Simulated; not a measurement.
**SO3 (sulfur trioxide) at 6 levels**

We compute a comparison of 6 runs (CAM-B3LYP/STO-3G, PBE0/STO-3G, revPBE/STO-3G, wB97M-V/STO-3G, UMP2/STO-3G, UCCSD(T)/STO-3G) of SO3 (sulfur trioxide). 

The calculation is run with an electronic-structure code.

32 further runs of the same task are left out: 12 that didn't finish, 20 set aside as unsound or not needed.

**Experimental background.**

Sulfur trioxide, SO₃, free molecule

The free SO₃ molecule is planar with D₃h symmetry, its three equivalent S–O bonds having strong multiple-bond character and a length of 1.4198 Å from infrared spectroscopy, a compiled value [8]. Removing one oxygen atom to leave SO₂ takes 342.7 kJ/mol in a reference compilation [7]. A static well depth exceeds the zero-kelvin dissociation energy by roughly 14 kJ/mol, the zero-point energy lost when the bond breaks.

For formation of the gas from the elements, reference works give enthalpies of −94.6 kcal/mol at 298.16 K [1], −94.39 kcal/mol at 298.15 K [2] and −395.4 kJ/mol [3]; these agree to within about 1 kJ/mol. The compiled standard molar entropy of the gas is 256.65 J/(mol K) at 298.15 K [4].

The electrons are firmly held, with a compiled first ionisation energy of 12.82 eV [6]. The oxygen atoms are only weakly basic: the compiled proton affinity is 588.3 kJ/mol [5], well below that of water.

The asymmetric stretch ν₃ is represented by an infrared band at 1396 cm⁻¹, assigned to SO₃ in an SO₂-containing mixed ice irradiated with soft X-rays at 50 K [9]. The same table also lists the band for unirradiated ice at 90 K [9], which makes its assignment to an irradiation product uncertain. It belongs in any case to a molecule in ice, and is a poor reference for the free molecule.

Sources

[1] a printed reference work, on thermodynamic properties and molecular dipole moments tables
[2] a printed reference work, on heats and free energies of formation of compounds
[3] a printed reference work, on standard thermodynamic properties of inorganic and organic substances
[4] a printed reference work, on thermochemical data of inorganic oxides and sulfates
[5] a printed reference work, on gas-phase proton affinities of small molecules
[6] a printed reference work, on ionisation energies of gas-phase atoms and small molecules
[7] a printed reference work, on melting points, boiling points and bond dissociation energies
[8] a printed reference work, on gas-phase molecular structures of inorganic molecules
[9] "The effect of broadband soft X-rays in SO2-containing ices: Implication on the photochemistry of ices towards young stellar objects" (2015, arXiv:1509.00237)

This is context; the session makes no direct comparison.

## 1. The molecule

SO3: 4 atoms, total charge 0, spin state singlet. SMILES: `O=S(=O)=O`. The S2–O1 distance was set to 1.774 Å, away from the relaxed value.

Bond lengths: O1–S2 1.774 Å, S2–O3 1.419 Å, S2–O4 1.419 Å. Angles: O1–S2–O3 120.0°, O1–S2–O4 120.0°, O3–S2–O4 120.0°.

## 2. A single-point energy at CAM-B3LYP/STO-3G (run 1)

Input file molecule.yaml:

```yaml
crystal:
  periodic: [false, false, false]
  atoms:
    - {symbol: O, position_ang: [-1.402002, -0.855778, 0.670928]}
    - {symbol: S, position_ang: [0.000010, -0.000030, -0.000040]}
    - {symbol: O, position_ang: [1.308940, -0.327680, 0.440460]}
    - {symbol: O, position_ang: [-0.187380, 1.012320, -0.977150]}
basis:
  gaussian: {orbitals: STO-3G}
total_charge: 0
hamiltonian: {xc: {name: CAM-B3LYP}}
accuracy: high
```

Command:

```bash
$ dft run molecule.yaml --threads 1 --pin off --max-ram 3480MiB --events-out events.jsonl --progress --plain --runs-dir runs
```

What it wrote:

```text
Warning: RAYON_NUM_THREADS=1 ignored (pool sized by the plan → 1); use --threads N
Functional definition: CAM-B3LYP
  name "CAM-B3LYP"
  parameter alpha = 0.19
  parameter beta = 0.46
  parameter omega = 0.33/bohr
  parameter ac = 0.81
  exchange = (1 - alpha - beta)*b88_x + beta*b88_x_sr(omega) + alpha*exact_x + beta*exact_x_lr(omega)
  correlation = (1 - ac)*vwn5_c + ac*lyp_c
461 factors; integrals over basis functions are off by at most 2.5e-8 eV
163 factors; integrals over basis functions are off by at most 9.2e-10 eV
mean field evaluation 1: about -16744.2627 eV, gradient 5.9e1 eV
mean field evaluation 2: about -16714.2822 eV, gradient 1.1e2 eV
mean field evaluation 4: about -16756.9459 eV, gradient 5.5e0 eV
mean field evaluation 8: about -16757.1044 eV, gradient 5.0e-1 eV
mean field evaluation 16: about -16757.1314 eV, gradient 1.1e-5 eV
mean field -16757.13140000 eV, -615.8132205584 hartree, gradient 9.1e-8 eV, S^2 0.000000; 0 other end points of the search recorded, 0 dependent functions left out
reference -16757.13140912 eV, -615.8132208935 hartree; 20, 20 occupied and 4, 4 virtual orbitals, 461 factors
Total energy: -16757.13140912 eV, -615.8132208935 hartree
```

Wall time 1.5 s (1 thread of Arm Neoverse V1, shared host); peak memory 0.099 GiB.

## 3. The energy at PBE0/STO-3G (run 2)

Input file input.yaml:

```yaml
crystal:
  periodic: [false, false, false]
  atoms:
    - {symbol: O, position_ang: [-1.402002, -0.855778, 0.670928]}
    - {symbol: S, position_ang: [0.000010, -0.000030, -0.000040]}
    - {symbol: O, position_ang: [1.308940, -0.327680, 0.440460]}
    - {symbol: O, position_ang: [-0.187380, 1.012320, -0.977150]}
basis:
  gaussian:
    orbitals: STO-3G
hamiltonian:
  xc: pbe0
accuracy: high
```

Command:

```bash
$ dft run input.yaml --threads 1 --pin off --max-ram 3480MiB --events-out events.jsonl --progress --plain --runs-dir runs
```

What it wrote:

```text
Warning: RAYON_NUM_THREADS=1 ignored (pool sized by the plan → 1); use --threads N
Functional definition: PBE0
  name "PBE0"
  parameter a = 0.25
  parameter kappa = 0.804
  parameter beta = 0.06672455060314922
  exchange = (1 - a)*pbe_x(kappa = kappa, mu = beta*pi^2/3) + a*exact_x
  correlation = pbe_c(beta = beta)
461 factors; integrals over basis functions are off by at most 2.5e-8 eV
mean field evaluation 1: about -16738.7837 eV, gradient 6.0e1 eV
mean field evaluation 2: about -16686.7519 eV, gradient 1.3e2 eV
mean field evaluation 4: about -16749.1283 eV, gradient 2.8e1 eV
mean field evaluation 8: about -16751.6476 eV, gradient 9.3e-1 eV
mean field evaluation 16: about -16751.6897 eV, gradient 3.7e-4 eV
mean field -16751.68968420 eV, -615.6132411912 hartree, gradient 4.2e-8 eV, S^2 0.000000; 0 other end points of the search recorded, 0 dependent functions left out
reference -16751.68968490 eV, -615.6132412169 hartree; 20, 20 occupied and 4, 4 virtual orbitals, 461 factors
Total energy: -16751.68968490 eV, -615.6132412169 hartree
```

It took 1.3 s on 1 thread of Arm Neoverse V1, shared host; peak memory 0.097 GiB.

## 4. The energy at revPBE/STO-3G (run 3)

Input file job.yaml:

```yaml
crystal:
  periodic: [false, false, false]
  atoms:
    - {symbol: O, position_ang: [-1.402002, -0.855778, 0.670928]}
    - {symbol: S, position_ang: [0.000010, -0.000030, -0.000040]}
    - {symbol: O, position_ang: [1.308940, -0.327680, 0.440460]}
    - {symbol: O, position_ang: [-0.187380, 1.012320, -0.977150]}
basis:
  gaussian:
    orbitals: STO-3G
hamiltonian:
  xc: {name: revPBE}
accuracy: high
```

Command:

```bash
$ dft run job.yaml --threads 1 --pin off --max-ram 3480MiB --events-out events.jsonl --progress --plain --runs-dir runs
```

What it wrote:

```text
Warning: RAYON_NUM_THREADS=1 ignored (pool sized by the plan → 1); use --threads N
Functional definition: revPBE
  name "revPBE"
  parameter kappa = 1.245
  parameter beta = 0.06672455060314922
  exchange = pbe_x(kappa = kappa, mu = beta*pi^2/3)
  correlation = pbe_c(beta = beta)
461 factors; integrals over basis functions are off by at most 2.5e-8 eV
mean field evaluation 1: about -16744.6947 eV, gradient 6.2e1 eV
mean field evaluation 2: about -16593.2284 eV, gradient 1.5e2 eV
mean field evaluation 4: about -16717.7873 eV, gradient 9.2e1 eV
mean field evaluation 8: about -16758.5565 eV, gradient 1.1e-1 eV
mean field -16758.55654730 eV, -615.8655937557 hartree, gradient 3.1e-8 eV, S^2 0.000000; 0 other end points of the search recorded, 0 dependent functions left out
reference -16758.55654847 eV, -615.8655937985 hartree; 20, 20 occupied and 4, 4 virtual orbitals, 461 factors
Total energy: -16758.55654847 eV, -615.8655937985 hartree
```

Wall time 1.4 s (1 thread of Arm Neoverse V1, shared host); peak memory 0.097 GiB.

Runs 4 to 5 aren't shown in full; the table further down has their settings and results.

## 5. A single-point energy at UCCSD(T)/STO-3G (run 6)

input.yaml: that of step 3 with these lines changed.

```diff
@@ -8,6 +8,6 @@
 basis:
-  gaussian:
-    orbitals: STO-3G
-hamiltonian:
-  xc: pbe0
+  gaussian: {orbitals: STO-3G}
+magnetization: {spin_polarized: true, initial_magnetization: 0}
+correlation: {method: ccsd_t, frozen_orbitals: {O: 1, S: 5}}
 accuracy: high
+scf: {omitted_lower_state_checks: [cluster_reference, increment]}
```

Command:

```bash
$ dft run input.yaml --threads 1 --pin off --max-ram 3480MiB --events-out events.jsonl --progress --plain --runs-dir runs
```

What it wrote:

```text
Warning: RAYON_NUM_THREADS=1 ignored (pool sized by the plan → 1); use --threads N
[... 19 lines left out ...]
8 core orbitals not correlated: weight in the atoms' cores, before any rotation towards them, 1.000 or more for the frozen orbitals, at most 0.000 for the correlated occupied ones
[... 67 lines left out ...]
Total energy: -16721.97375317 eV, -614.5212008680 hartree
Checks for a lower state left out: cluster_reference, increment
```

It took 3.6 s on 1 thread of Arm Neoverse V1, shared host.

## 6. Overview of the runs

```
run             level  frozen core orbitals  energy (Eh)  wall time
  1  CAM-B3LYP/STO-3G                     –  -615.813221      1.5 s
  2       PBE0/STO-3G                     –  -615.613241      1.3 s
  3     revPBE/STO-3G                     –  -615.865594      1.4 s
  4    wB97M-V/STO-3G                     –  -615.977655       24 s
  5       UMP2/STO-3G                     8  -614.425192      2.9 s
  6   UCCSD(T)/STO-3G                     8  -614.521201      3.6 s
```

## 7. Outcome

```
                                          quantity          value
                               run 6: total energy  -614.52120 Eh
run 6: correlation energy (8 core orbitals frozen)     -186.5 mEh
                             run 6: (T) correction     -17.47 mEh
          run 6: ⟨S²⟩ of the reference determinant          1.236
                              run 6: T1 diagnostic          0.109
```

**Reading.** Totals of different functionals can't be ranked against each other. In runs 1, 2, 3, 4, 5, 6 the basis is minimal, so the values are rough. Spin contamination of the reference: run 5 ⟨S²⟩ = 1.24, run 6 ⟨S²⟩ = 1.24. Where it is this large, the reference is a mixture of spin states, and values that rest on it are in doubt. All runs together took 35 s, the longest 24 s.
